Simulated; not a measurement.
**Zr2Ga: relaxation and properties**

The task, for Zr2Ga: relax cell and atoms, see whether it has a gap, which orbitals make up the states near it and how charge is shared and compare with the cell as listed.

Program: an electronic-structure code. Level of theory: DFT PBE, scalar-relativistic, plane waves, PAW. These are calculated values, not measurements.

**The experiment to reproduce.**

From a printed reference work (monograph), for a bulk crystal of Zr2Ga: lattice constant a 6.712 Å; lattice constant c 5.443 Å.

The session ends by setting its results against them.

### 1 The starting structure

Symmetry: I4/mcm, No. 140, tetragonal system. The conventional cell has a = 6.708 Å, b = 6.708 Å, c = 5.437 Å, α = 90.00°, β = 90.00°, γ = 90.00°. Zr (site symmetry m2m) is surrounded by 4 Ga at 2.88 Å and 3 Zr at 2.93 to 3.27 Å. Ga (site symmetry 422) has 2 Ga at 2.72 Å and 8 Zr at 2.88 Å as nearest neighbours.

As a file:

```
Zr Ga
1.0
    -3.35400    3.35400    2.71850
     3.35400   -3.35400    2.71850
     3.35400    3.35400   -2.71850
Zr Ga
4 2
Direct
  0.15430 0.65430 0.80860
  0.65430 0.84570 0.50000
  0.84570 0.34570 0.19140
  0.34570 0.15430 0.50000
  0.75000 0.75000 0.00000
  0.25000 0.25000 0.00000
```

The structure comes from the Crystallography Open Database.

### 2 Quick check of gap, pressure and forces

input.yaml reads:

```yaml
crystal:
  lattice:
    - [-3.354, 3.354, 2.7185]
    - [3.354, -3.354, 2.7185]
    - [3.354, 3.354, -2.7185]
  atoms:
    - { symbol: Zr, position: [0.1543, 0.6543, 0.8086] }
    - { symbol: Zr, position: [0.6543, 0.8457, 0.5] }
    - { symbol: Zr, position: [0.8457, 0.3457, 0.1914] }
    - { symbol: Zr, position: [0.3457, 0.1543, 0.5] }
    - { symbol: Ga, position: [0.75, 0.75, 0.0] }
    - { symbol: Ga, position: [0.25, 0.25, 0.0] }
basis:
  ecutwfc: 420
kpoints:
  mp_grid: { grid: [4, 4, 4] }
hamiltonian:
  xc: pbe
scf:
  occupations: { method: gaussian, width: 0.1 }
output:
  forces: true
  stress: true
  eigenvalues: true
```

The log of the run (excerpt; [...] marks lines left out):

```text
Warning: RAYON_NUM_THREADS=1 ignored (pool sized by the plan → 1); use --threads N
[...]
Pseudopotentials: kind: paw
Pseudopotential: Zr, paw, valence charge 12, recommended cutoff 420 eV (normal), Zr.paw
Pseudopotential: Ga, paw, valence charge 13, recommended cutoff 420 eV (normal), Ga.paw
Functional definition: PBE
[...]
Crystal: 6 atoms, lattice volume = 122.325 Å³
Basis set: ecut = 420 eV, 2369 PW (Γ), exchange–correlation on 80×80×80 points (8 copies of the dense FFT grid, shifted against one another)
Bands: 45, of which v1, the nominal top of the filled ones, is band 37 counted from 1 (36 counted from 0)
Symmetry: 16 space group operations
Space group: I4/mcm (ITA 140), of the structure as read, at distance tolerance 5.0e-5 Å
k-points: 13 of 64
[...]
SCF iter   1: F=—  HF=-24304.211649 eV  |F-HF|=—  |Δ(HF+E_count)|=         —  Δρ=3.73e-3  dr2=2.23e-2  ethr=1.77e-3  ⟨swp⟩=5.2  Hψ=2273  notcnv=0
[...]
SCF iter   7: F=-24304.206837 eV  HF=-24304.206837 eV  |F-HF|=9.86e-10  |Δ(HF+E_count)|=   4.72e-8  Δρ=1.77e-6  dr2=1.51e-9  ethr=6.02e-11  ⟨swp⟩=3.9  Hψ=1515  notcnv=0
[...]
SCF converged after 7 iterations
Free energy (F): -24304.206837 eV
[...]
E sigma→0 (E₀):  -24304.193131 eV
Entropy (-TS):   -0.027412 eV (-4.569 meV/atom)
Fermi energy:    13.233884 eV
[...]
--- Forces (eV/Å), atoms counted from 1 ---
  atom   1  Zr    -0.03695488    -0.03695488     0.00000000
  atom   2  Zr     0.03695488    -0.03695488     0.00000000
  atom   3  Zr     0.03695488     0.03695488     0.00000000
  atom   4  Zr    -0.03695488     0.03695488     0.00000000
  atom   5  Ga    -0.00000000     0.00000000     0.00000000
  atom   6  Ga    -0.00000000    -0.00000000     0.00000000
[...]
--- Stress (GPa, compression-positive) ---
        0.763266      -0.000000       0.000000
       -0.000000       0.763266       0.000000
       -0.000000      -0.000000       0.032455
  P = ⅓ Tr σ = 0.5197 GPa (5.197 kbar)
--- Band table (eV; the first three rows and the last of 13) ---
[...]
```

Run time: 4.5 s. Hardware: 1 thread of an Arm CPU, shared host; peak memory 0.39 GiB.

From the probe: pressure 0.5 GPa, largest force 0.05 eV/Å, gap on this mesh none (metal). By this gap the next run takes a mesh of 8×8×8.

### 3 The relaxation

Changes to input.yaml since step 2:

```diff
@@ -15,3 +15,3 @@
 kpoints:
-  mp_grid: { grid: [4, 4, 4] }
+  mp_grid: { grid: [8, 8, 8] }
 hamiltonian:
@@ -24 +24,6 @@
   eigenvalues: true
+relax:
+  adjacent_minimum: "off"
+  f_tol: 0.005
+  max_steps: 80
+  cell: { stress_tol: 0.05 }
```

The log of the run (excerpt; [...] marks lines left out):

```text
Warning: RAYON_NUM_THREADS=1 ignored (pool sized by the plan → 1); use --threads N
[...]
[... 4 set-up lines as earlier in the session ...]
[...]
Crystal: 6 atoms, lattice volume = 122.325 Å³
Basis set: ecut = 420 eV, 2369 PW (Γ), exchange–correlation on 80×80×80 points (8 copies of the dense FFT grid, shifted against one another)
Bands: 45, of which v1, the nominal top of the filled ones, is band 37 counted from 1 (36 counted from 0)
[... 2 set-up lines as earlier in the session ...]
k-points: 59 of 512
[...]
SCF iter   1: F=—  HF=-24304.227115 eV  |F-HF|=—  |Δ(HF+E_count)|=         —  Δρ=3.28e-3  dr2=1.46e-2  ethr=1.77e-3  ⟨swp⟩=5.4  Hψ=10370  notcnv=0
[...]
  P = ⅓ Tr σ = -0.0115 GPa (-0.115 kbar)
--- Band table (eV; the first three rows and the last of 59) ---
[...]
--- Relaxed structure (3 steps of the walk, 2 accepted, 1 SCFs on fresh bases) ---
  F+E_penalty+E_count = -24304.22617713 eV   max|allowed force component| = 8.794e-4 eV/Å   (the final SCF, on the basis selected at the relaxed cell)
  cell:  # Å, volume = 122.8693 Å³
    - [-3.3583094806708913, 3.3583094806708913, 2.72359146275084]
    - [3.3583094806708913, -3.3583094806708913, 2.72359146275084]
    - [3.3583094806708913, 3.3583094806708913, -2.72359146275084]
  atoms:
    - { symbol: Zr, position: [0.1536988088475651, 0.653698808847565, 0.8073976176951301] }
    - { symbol: Zr, position: [0.653698808847565, 0.8463011911524347, 0.5] }
    - { symbol: Zr, position: [0.8463011911524347, 0.3463011911524349, 0.1926023823048697] }
    - { symbol: Zr, position: [0.34630119115243485, 0.1536988088475651, 0.49999999999999994] }
    - { symbol: Ga, position: [0.75, 0.75, -4.520902671484201e-36] }
    - { symbol: Ga, position: [0.24999999999999997, 0.24999999999999997, -5.095835223357054e-36] }
```

It took 76 s on 1 thread of an Arm CPU, shared host; peak memory 0.51 GiB.

Relaxation path:

```
step  energy from step 1 (eV/cell)  largest force component (eV/Å)  pressure (GPa)  volume (Å³)
   1                        0.0000                          0.0482            0.52       122.33
   2                        0.0026                          0.0848           -0.69       123.57
   3                       -0.0016                          0.0009           -0.01       122.87
   4                       -0.0017                          0.0009           -0.01       122.87
```

Step 1 is the start. Step 4 repeats the geometry before it on a plane-wave basis chosen anew for that cell, so its energy is not comparable with the rows above. The walk judges its steps with a correction for the finite basis (Pulay term) that this column leaves out, so accepted steps can climb here and lower ones be refused.

Lengths and angles in the start's conventional setting:

|  | before | after | change |
| --- | --- | --- | --- |
| a (Å) | 6.708 | 6.717 | +0.1 % |
| b (Å) | 6.708 | 6.717 | +0.1 % |
| c (Å) | 5.437 | 5.447 | +0.2 % |
| volume (Å³/atom) | 20.39 | 20.48 | +0.4 % |
| shortest distance (Å) | 2.718 | 2.724 | +0.2 % |
| space group (0.01 Å) | I4/mcm | I4/mcm | same |

The run keeps the 16 symmetry operations of the start, so it could not have lowered the symmetry.

### 4 Static run: bands, density of states and charges

input.yaml reads:

```yaml
crystal:
  lattice:
    - [-3.3583094807, 3.3583094807, 2.7235914628]
    - [3.3583094807, -3.3583094807, 2.7235914628]
    - [3.3583094807, 3.3583094807, -2.7235914628]
  atoms:
    - { symbol: Zr, position: [0.1536988088, 0.6536988088, 0.8073976177] }
    - { symbol: Zr, position: [0.6536988088, 0.8463011912, 0.5] }
    - { symbol: Zr, position: [0.8463011912, 0.3463011912, 0.1926023823] }
    - { symbol: Zr, position: [0.3463011912, 0.1536988088, 0.5] }
    - { symbol: Ga, position: [0.75, 0.75, 0.0] }
    - { symbol: Ga, position: [0.25, 0.25, 0.0] }
basis:
  ecutwfc: 420
kpoints:
  mp_grid: { grid: [8, 8, 8] }
  band_path:
    path:
      - [[0.0, 0.0, 0.0], [0.0, 0.0, 0.5], [-0.5, 0.5, 0.5], [0.0, 0.0, 0.0], [0.41443055, 0.41443055, -0.41443055]]
      - [[-0.41443055, 0.58556945, 0.41443055], [-0.5, 0.5, 0.5]]
      - [[0.0, 0.0, 0.5], [0.25, 0.25, 0.25], [0.0, 0.5, 0.0], [0.0, 0.0, 0.0]]
    npoints: 14
hamiltonian:
  xc: pbe
scf:
  occupations: { method: gaussian, width: 0.1 }
output:
  forces: true
  stress: true
  eigenvalues: true
  populations: true
  dos: { projected: true, de: 0.02, nscf_kmesh: { grid: [12, 12, 12] } }
  bader: true
```

The log of the run (excerpt; [...] marks lines left out):

```text
Warning: RAYON_NUM_THREADS=1 ignored (pool sized by the plan → 1); use --threads N
[...]
[... 4 set-up lines as earlier in the session ...]
[...]
Crystal: 6 atoms, lattice volume = 122.869 Å³
Basis set: ecut = 420 eV, 2369 PW (Γ), exchange–correlation on 80×80×80 points (8 copies of the dense FFT grid, shifted against one another)
Bands: 45, of which v1, the nominal top of the filled ones, is band 37 counted from 1 (36 counted from 0)
[... 2 set-up lines as earlier in the session ...]
k-points: 59 of 512
[...]
SCF iter   1: F=—  HF=-24304.228779 eV  |F-HF|=—  |Δ(HF+E_count)|=         —  Δρ=3.25e-3  dr2=1.44e-2  ethr=1.77e-3  ⟨swp⟩=5.4  Hψ=10356  notcnv=0
[...]
  atom   4  Zr    -0.00086291     0.00086291    -0.00000000
  atom   5  Ga    -0.00000000    -0.00000000     0.00000000
  atom   6  Ga     0.00000000     0.00000000     0.00000000
[...]
--- Stress (GPa, compression-positive) ---
       -0.009924       0.000000       0.000000
        0.000000      -0.009924      -0.000000
        0.000000       0.000000      -0.014629
  P = ⅓ Tr σ = -0.0115 GPa (-0.115 kbar)
--- Band table (eV; the first three rows and the last of 59) ---
[...]
--- Löwdin populations: 6 sites ---
  site symbol       q [e]
     0     Zr     11.5878
     1     Zr     11.5878
     2     Zr     11.5878
     3     Zr     11.5878
     4     Ga     13.6997
     5     Ga     13.6997
  spilling = 0.003369 (of n_electrons = 74.000000)
--- Bader charges: 6 sites ---
  site symbol  charge [e]  shift [e]
     0     Zr      0.6811     0.0000
     1     Zr      0.6811     0.0000
     2     Zr      0.6811     0.0000
     3     Zr      0.6811     0.0000
     4     Ga     -1.3626     0.0000
     5     Ga     -1.3619     0.0000
  estimated error of the sums over rays = 4.3e-4 e
```

Wall time 90 s (1 thread of an Arm CPU, shared host); peak memory 0.73 GiB.

Site by site:

| atom | Löwdin electrons | Bader charge (e) | Bader volume (Å³) |
| --- | --- | --- | --- |
| Zr1 | 11.59 | +0.68 | 19.9 |
| Zr2 | 11.59 | +0.68 | 19.9 |
| Zr3 | 11.59 | +0.68 | 19.9 |
| Zr4 | 11.59 | +0.68 | 19.9 |
| Ga5 | 13.70 | -1.36 | 21.7 |
| Ga6 | 13.70 | -1.36 | 21.7 |

The Löwdin counts miss 0.25 of the 74 electrons, which the atomic orbitals do not span, so they are no charges.

bands.tsv at the labelled points (eV, zero at the Fermi level; the bands nearest the Fermi level):

| point | band 34 | band 35 | band 36 | band 37 | band 38 | band 39 | band 40 | band 41 |
| --- | --- | --- | --- | --- | --- | --- | --- | --- |
| Γ | -0.81 | -0.81 | -0.51 | -0.51 | -0.28 | 1.55 | 1.64 | 2.16 |
| X | -0.94 | -0.81 | -0.78 | -0.05 | 0.24 | 1.39 | 1.58 | 1.61 |
| M | -0.99 | -0.42 | -0.35 | 0.20 | 0.50 | 0.88 | 0.88 | 1.66 |
| Γ | -0.81 | -0.81 | -0.51 | -0.51 | -0.28 | 1.55 | 1.64 | 2.16 |
| Z | -0.90 | -0.37 | -0.11 | -0.06 | 0.99 | 0.99 | 1.09 | 1.34 |
| Z0 | -0.90 | -0.37 | -0.11 | -0.06 | 0.99 | 0.99 | 1.09 | 1.34 |
| M | -0.99 | -0.42 | -0.35 | 0.20 | 0.50 | 0.88 | 0.88 | 1.66 |
| X | -0.94 | -0.81 | -0.78 | -0.05 | 0.24 | 1.39 | 1.58 | 1.61 |
| P | -0.55 | -0.33 | -0.33 | -0.18 | -0.18 | 0.51 | 0.51 | 2.59 |
| N | -0.40 | -0.32 | -0.32 | 0.19 | 0.19 | 0.60 | 0.60 | 2.06 |
| Γ | -0.81 | -0.81 | -0.51 | -0.51 | -0.28 | 1.55 | 1.64 | 2.16 |

States per cell in windows of 1 eV, from dos.tsv and pdos.tsv (zero at the Fermi level):

```csv
from,to,total,Zr 5s,Zr 4d,Ga 4s,Ga 4p
-8,-7,1.26,0.30,0.12,0.69,0.09
-7,-6,1.08,0.12,0.18,0.55,0.20
-6,-5,0.73,0.05,0.18,0.31,0.17
-5,-4,0.76,0.03,0.26,0.32,0.12
-4,-3,1.33,0.38,0.30,0.10,0.47
-3,-2,2.78,0.48,1.15,0.09,0.94
-2,-1,3.86,0.38,2.34,0.07,0.96
-1,0,10.17,0.34,7.64,0.10,1.73
0,1,3.64,0.18,2.93,0.02,0.35
1,2,4.55,0.13,4.08,0.01,0.15
```

The solved bands begin to run out at 2.8 eV, so nothing above is shown.

A further 52 or so states lie below the table's range.

### 5 Back to the database's cell

input.yaml reads:

```yaml
crystal:
  lattice:
    - [-3.354, 3.354, 2.7185]
    - [3.354, -3.354, 2.7185]
    - [3.354, 3.354, -2.7185]
  atoms:
    - { symbol: Zr, position: [0.1543, 0.6543, 0.8086] }
    - { symbol: Zr, position: [0.6543, 0.8457, 0.5] }
    - { symbol: Zr, position: [0.8457, 0.3457, 0.1914] }
    - { symbol: Zr, position: [0.3457, 0.1543, 0.5] }
    - { symbol: Ga, position: [0.75, 0.75, 0.0] }
    - { symbol: Ga, position: [0.25, 0.25, 0.0] }
basis:
  ecutwfc: 420
kpoints:
  mp_grid: { grid: [8, 8, 8] }
hamiltonian:
  xc: pbe
scf:
  occupations: { method: gaussian, width: 0.1 }
output:
  forces: true
  stress: true
  eigenvalues: true
  populations: true
```

The log of the run (excerpt; [...] marks lines left out):

```text
Warning: RAYON_NUM_THREADS=1 ignored (pool sized by the plan → 1); use --threads N
[...]
[... 4 set-up lines as earlier in the session ...]
[...]
Crystal: 6 atoms, lattice volume = 122.325 Å³
Basis set: ecut = 420 eV, 2369 PW (Γ), exchange–correlation on 80×80×80 points (8 copies of the dense FFT grid, shifted against one another)
Bands: 45, of which v1, the nominal top of the filled ones, is band 37 counted from 1 (36 counted from 0)
[... 2 set-up lines as earlier in the session ...]
k-points: 59 of 512
[...]
SCF iter   1: F=—  HF=-24304.227115 eV  |F-HF|=—  |Δ(HF+E_count)|=         —  Δρ=3.28e-3  dr2=1.46e-2  ethr=1.77e-3  ⟨swp⟩=5.4  Hψ=10370  notcnv=0
[...]
Free energy (F): -24304.224507 eV
[...]
E sigma→0 (E₀):  -24304.212212 eV
Entropy (-TS):   -0.024590 eV (-4.098 meV/atom)
Fermi energy:    13.158983 eV
[...]
--- Forces (eV/Å), atoms counted from 1 ---
  atom   1  Zr    -0.04817867    -0.04817867     0.00000000
  atom   2  Zr     0.04817867    -0.04817867     0.00000000
  atom   3  Zr     0.04817867     0.04817867     0.00000000
  atom   4  Zr    -0.04817867     0.04817867    -0.00000000
  atom   5  Ga    -0.00000000     0.00000000     0.00000000
  atom   6  Ga     0.00000000    -0.00000000     0.00000000
[...]
--- Stress (GPa, compression-positive) ---
        0.473914      -0.000000      -0.000000
       -0.000000       0.473914      -0.000000
       -0.000000      -0.000000       0.614044
  P = ⅓ Tr σ = 0.5206 GPa (5.206 kbar)
--- Band table (eV; the first three rows and the last of 59) ---
[...]
--- Löwdin populations: 6 sites ---
  site symbol       q [e]
     0     Zr     11.5893
     1     Zr     11.5893
     2     Zr     11.5893
     3     Zr     11.5893
     4     Ga     13.6974
     5     Ga     13.6974
  spilling = 0.003352 (of n_electrons = 74.000000)
```

It took 20 s on 1 thread of an Arm CPU, shared host; peak memory 0.52 GiB.

Per atom:

| atom | Löwdin electrons |
| --- | --- |
| Zr1 | 11.59 |
| Zr2 | 11.59 |
| Zr3 | 11.59 |
| Zr4 | 11.59 |
| Ga5 | 13.70 |
| Ga6 | 13.70 |

The Löwdin counts miss 0.25 of the 74 electrons, which the atomic orbitals do not span, so they are no charges.

### 6 Atoms relaxed in the listed cell

Changes to input.yaml since step 5:

```diff
@@ -24,2 +24,5 @@
   eigenvalues: true
-  populations: true
+relax:
+  adjacent_minimum: "off"
+  f_tol: 0.01
+  max_steps: 40
```

The log of the run (excerpt; [...] marks lines left out):

```text
[...]
relax step   3: F+E_penalty+E_count = -24304.22539577 eV  Δ(F+E_penalty+E_count) = -8.889e-4 eV  max|allowed force component| = 2.430e-4 eV/Å  Δτ_max = 0.0065 Å  (6 SCF iters, accepted)
SCF converged after 6 iterations
Free energy (F): -24304.225396 eV
[...]
E sigma→0 (E₀):  -24304.213404 eV
Entropy (-TS):   -0.023983 eV (-3.997 meV/atom)
Fermi energy:    13.158948 eV
[...]
--- Forces (eV/Å), atoms counted from 1 ---
  atom   1  Zr     0.00024304     0.00024304     0.00000000
  atom   2  Zr    -0.00024304     0.00024304    -0.00000000
  atom   3  Zr    -0.00024304    -0.00024304     0.00000000
  atom   4  Zr     0.00024304    -0.00024304    -0.00000000
  atom   5  Ga    -0.00000000     0.00000000     0.00000000
  atom   6  Ga    -0.00000000    -0.00000000     0.00000000
[...]
--- Stress (GPa, compression-positive) ---
        0.443770       0.000000      -0.000000
        0.000000       0.443770      -0.000000
        0.000000       0.000000       0.520998
  P = ⅓ Tr σ = 0.4695 GPa (4.695 kbar)
--- Band table (eV; the first three rows and the last of 59) ---
[...]
--- Relaxed structure (3 steps of the walk, 2 accepted, 0 SCFs on fresh bases) ---
  F+E_penalty+E_count = -24304.22539577 eV   max|allowed force component| = 2.430e-4 eV/Å
  atoms:
    - { symbol: Zr, position: [0.15361391182670786, 0.6536139118267078, 0.8072278236534156] }
    - { symbol: Zr, position: [0.6536139118267078, 0.846386088173292, 0.5] }
    - { symbol: Zr, position: [0.8463860881732922, 0.34638608817329225, 0.19277217634658422] }
    - { symbol: Zr, position: [0.34638608817329214, 0.15361391182670786, 0.5] }
    - { symbol: Ga, position: [0.7499999999999999, 0.7499999999999999, 4.3100861557762055e-20] }
    - { symbol: Ga, position: [0.25, 0.25, 4.3100861557762055e-20] }
```

It took 50 s on 1 thread of an Arm CPU, shared host; peak memory 0.54 GiB.

### 7 Results

| quantity | value |
| --- | --- |
| relaxed cell (conventional) | a = 6.717 Å, b = 6.717 Å, c = 5.447 Å, α = 90.00°, β = 90.00°, γ = 90.00° |
| space group (0.01 Å) | I4/mcm (No. 140) |
| volume | 20.48 Å³/atom |
| formation energy (elements from runs with the same settings, not shown) | -0.47 eV/atom |
| gap | none (metal) |
| states at the Fermi level | 5.21 per eV per cell |
| Bader charges | Zr +0.68, Ga -1.36 e |
| listed cell | 0.3 meV/atom above the relaxed cell, 0.5 GPa, gap none (metal) |
| listed cell, atoms relaxed | 0.1 meV/atom above the relaxed cell, 0.5 GPa, gap none (metal) |

In words: Relaxation left the volume within 0.5 % of the start. Against the measured lattice constant a of Zr2Ga, 6.712 Å (a printed reference work (monograph)), the calculated 6.717 Å is off by +0.1 %. Against the measured lattice constant c of Zr2Ga, 5.443 Å (a printed reference work (monograph)), the calculated 5.447 Å is off by +0.1 %. That is the cell relaxed with PBE, without thermal expansion or zero-point motion. Bands cross the Fermi level: a metal at this level of theory. Of the projected weight within 0.25 eV of the Fermi level, the largest part is Zr 4d (79 %). Bader charges reach 1.4 e, so charge transfer in this metal is strong. 

Hardware used for the timed runs behind this: one thread of Intel Xeon Platinum 8488C (Sapphire Rapids), where recorded. Some machines were shared with other jobs. The program was a development build.
